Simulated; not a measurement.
# AlN (P6_3mc): relaxations under a series of pressures

A script is to give relaxations under a series of pressures; the system is AlN (P6_3mc).

The COD entry's cell or inner coordinates are ideal or old and differ from later refinements, so a difference from it is no clean test against experiment.

Computed with the Python package of the program. Level of theory: DFT with a functional composed in the script, plane waves, norm-conserving potentials.

## (1) Starting point

The structure is hexagonal, space group P6_3mc (No. 186). Conventional cell: a = 3.113 Å, b = 3.113 Å, c = 4.981 Å, α = 90.00°, β = 90.00°, γ = 120.00°. Al (site symmetry 3m) is surrounded by 4 N at 1.89 Å. Around N (site symmetry 3m) lie 4 Al at 1.89 Å.

Input file aln.cif:

```cif
data_AlN
_cell_length_a 3.113000
_cell_length_b 3.113000
_cell_length_c 4.981000
_cell_angle_alpha 90.00000
_cell_angle_beta 90.00000
_cell_angle_gamma 120.00000
_symmetry_space_group_name_H-M 'P 1'
_symmetry_Int_Tables_number 1
loop_
_symmetry_equiv_pos_as_xyz
'x, y, z'
loop_
_atom_site_label
_atom_site_type_symbol
_atom_site_fract_x
_atom_site_fract_y
_atom_site_fract_z
Al1 Al    0.333333    0.666667    0.000000
Al2 Al    0.666667    0.333333    0.500000
N3 N    0.333333    0.666667    0.380000
N4 N    0.666667    0.333333    0.880000
```

## (2) Script

compress_aln.py

```python
"""Volume and enthalpy of AlN against pressure."""

import dft as az
from ase.io import read
import numpy as np

def edges_and_angles(cell):
    cell = np.asarray(cell)
    a, b, c = np.linalg.norm(cell, axis=1)
    cosines = cell[1] @ cell[2] / (b * c), cell[0] @ cell[2] / (a * c), cell[0] @ cell[1] / (a * b)
    return (a, b, c, *np.degrees(np.arccos(cosines)))


def main() -> None:
    atoms = read("aln.cif")
    crystal = az.Crystal.from_ase(atoms)

    calculation = (
        crystal.calculation()
        .functional(exchange="slater", correlation="pbe")
        .pseudopotentials("nc")
        .kpoints(7, 7, 4, shift=0.5)
        .occupations(az.OccupationsMethod.COLD)
        .scf(tolerance=1e-09, max_iterations=200, self_checks="high")
    )

    # H = F + PV, with 1 GPa A^3 = 1/160.21766 eV
    rows = []
    for pressure in [0, 10, 20, 30, 40]:
        done = calculation.relax(cell=True, pressure=pressure).run()
        cell = done.lattice.cell_ang
        n_atoms = len(done.lattice.sites)
        volume = abs(np.linalg.det(cell)) / n_atoms
        enthalpy = done.report["free_energy_ev"] / n_atoms + pressure * volume / 160.21766
        rows.append((pressure, volume, enthalpy, *edges_and_angles(cell)))
        print(f"{pressure} GPa done: {volume:.4f} A^3/atom")

    print(" P (GPa)  V (A^3/atom)  H (eV/atom)     a       b       c")
    for row in rows:
        print("{:8.1f} {:12.4f} {:14.5f} {:7.4f} {:7.4f} {:7.4f}".format(*row[:6]))
    p, v = np.array([row[0] for row in rows], float), np.array([row[1] for row in rows])
    print("mean bulk modulus between rows (GPa):", np.round(-np.diff(p) / np.diff(np.log(v)), 1))


if __name__ == "__main__":
    main()
```

## (3) The input behind the calls

The package turns the script's settings into the engine's input (first run):

```yaml
crystal:
  lattice:
    - [3.113, 0.0, 0.0]
    - [-1.5564999999999993, 2.695937081980958, 0.0]
    - [0.0, 0.0, 4.981]
  atoms:
    - { symbol: Al, position: [0.3333329999999999, 0.666667, 0.0] }
    - { symbol: Al, position: [0.6666669999999999, 0.333333, 0.5] }
    - { symbol: "N", position: [0.3333329999999999, 0.666667, 0.37999999999999995] }
    - { symbol: "N", position: [0.6666669999999999, 0.333333, 0.88] }
kpoints:
  mp_grid:
    grid: [7, 7, 4]
    shift: [0.5, 0.5, 0.5]
hamiltonian:
  xc:
    exchange: slater
    correlation: pbe
  pseudopotentials:
    kind: nc
scf:
  max_iter: 200
  self_checks: high
  convergence:
    dr2_threshold: 1.0e-09
  occupations:
    method: cold
relax:
  cell:
    p_target: 0.0
```

## (4) Running it

Command:

```bash
> python compress_aln.py
```

**Question.** How far does the cell shrink over this series of pressures, and what bulk modulus does the first step imply?

The runs gave:

```
                                   quantity             value
bulk modulus between neighbouring pressures  244 to 324.8 GPa
                              runs compared                 5
                            range of energy   146.74 meV/atom
```

The crystal stiffens as it is compressed. The volume falls from 9.86 Å³ an atom at 0 GPa to 8.57 at 40 GPa, by 13.1 %. Between 0 and 10 GPa, -V dP/dV is about 244 GPa, a mean over that step. A measured lattice constant a of AlN is 3.11197 Å (a printed reference work, monograph); the calculated 3.058 Å misses it by -1.7 %. Measured lattice constant c of AlN: 4.9808 Å (quoted in “Self-assembly of well-separated AlN nanowires directly on sputtered metallic TiN films”, 2019, arxiv:1910.07391). This calculation gives 4.871 Å (-2.2 %). That is the cell relaxed with with a functional composed in the script, without thermal expansion or zero-point motion. In run 1, the volume shrank by 5.6 % over 4 moves, and the space group stayed P6_3mc. In run 5, the volume shrank by 18.0 % over 6 moves under the 40 GPa asked, and the space group stayed P6_3mc. At a fixed pressure a relaxation lowers the enthalpy F + PV, while F alone can rise. Of the deposited cell: the entry's cell lengths or inner coordinates differ somewhat from later room-temperature determinations. Symmetry holds the cell in this phase, so another phase that may be stable under pressure is not reached.

**Sources of the measured values.**

From a printed reference work, monograph, for a bulk crystal of AlN: lattice constant a 3.11197 ± 0.00002 Å.

From “Self-assembly of well-separated AlN nanowires directly on sputtered metallic TiN films”, 2019, arxiv:1910.07391, for a bulk crystal of AlN: lattice constant c 4.9808 Å.

Time and hardware: 6 timed runs behind this (inputs of 4 atoms) needed 23 s to 2.3 min of wall time each (median 28 s), on one thread of Arm Neoverse V2. The hosts were shared with other jobs. The program was a development build.
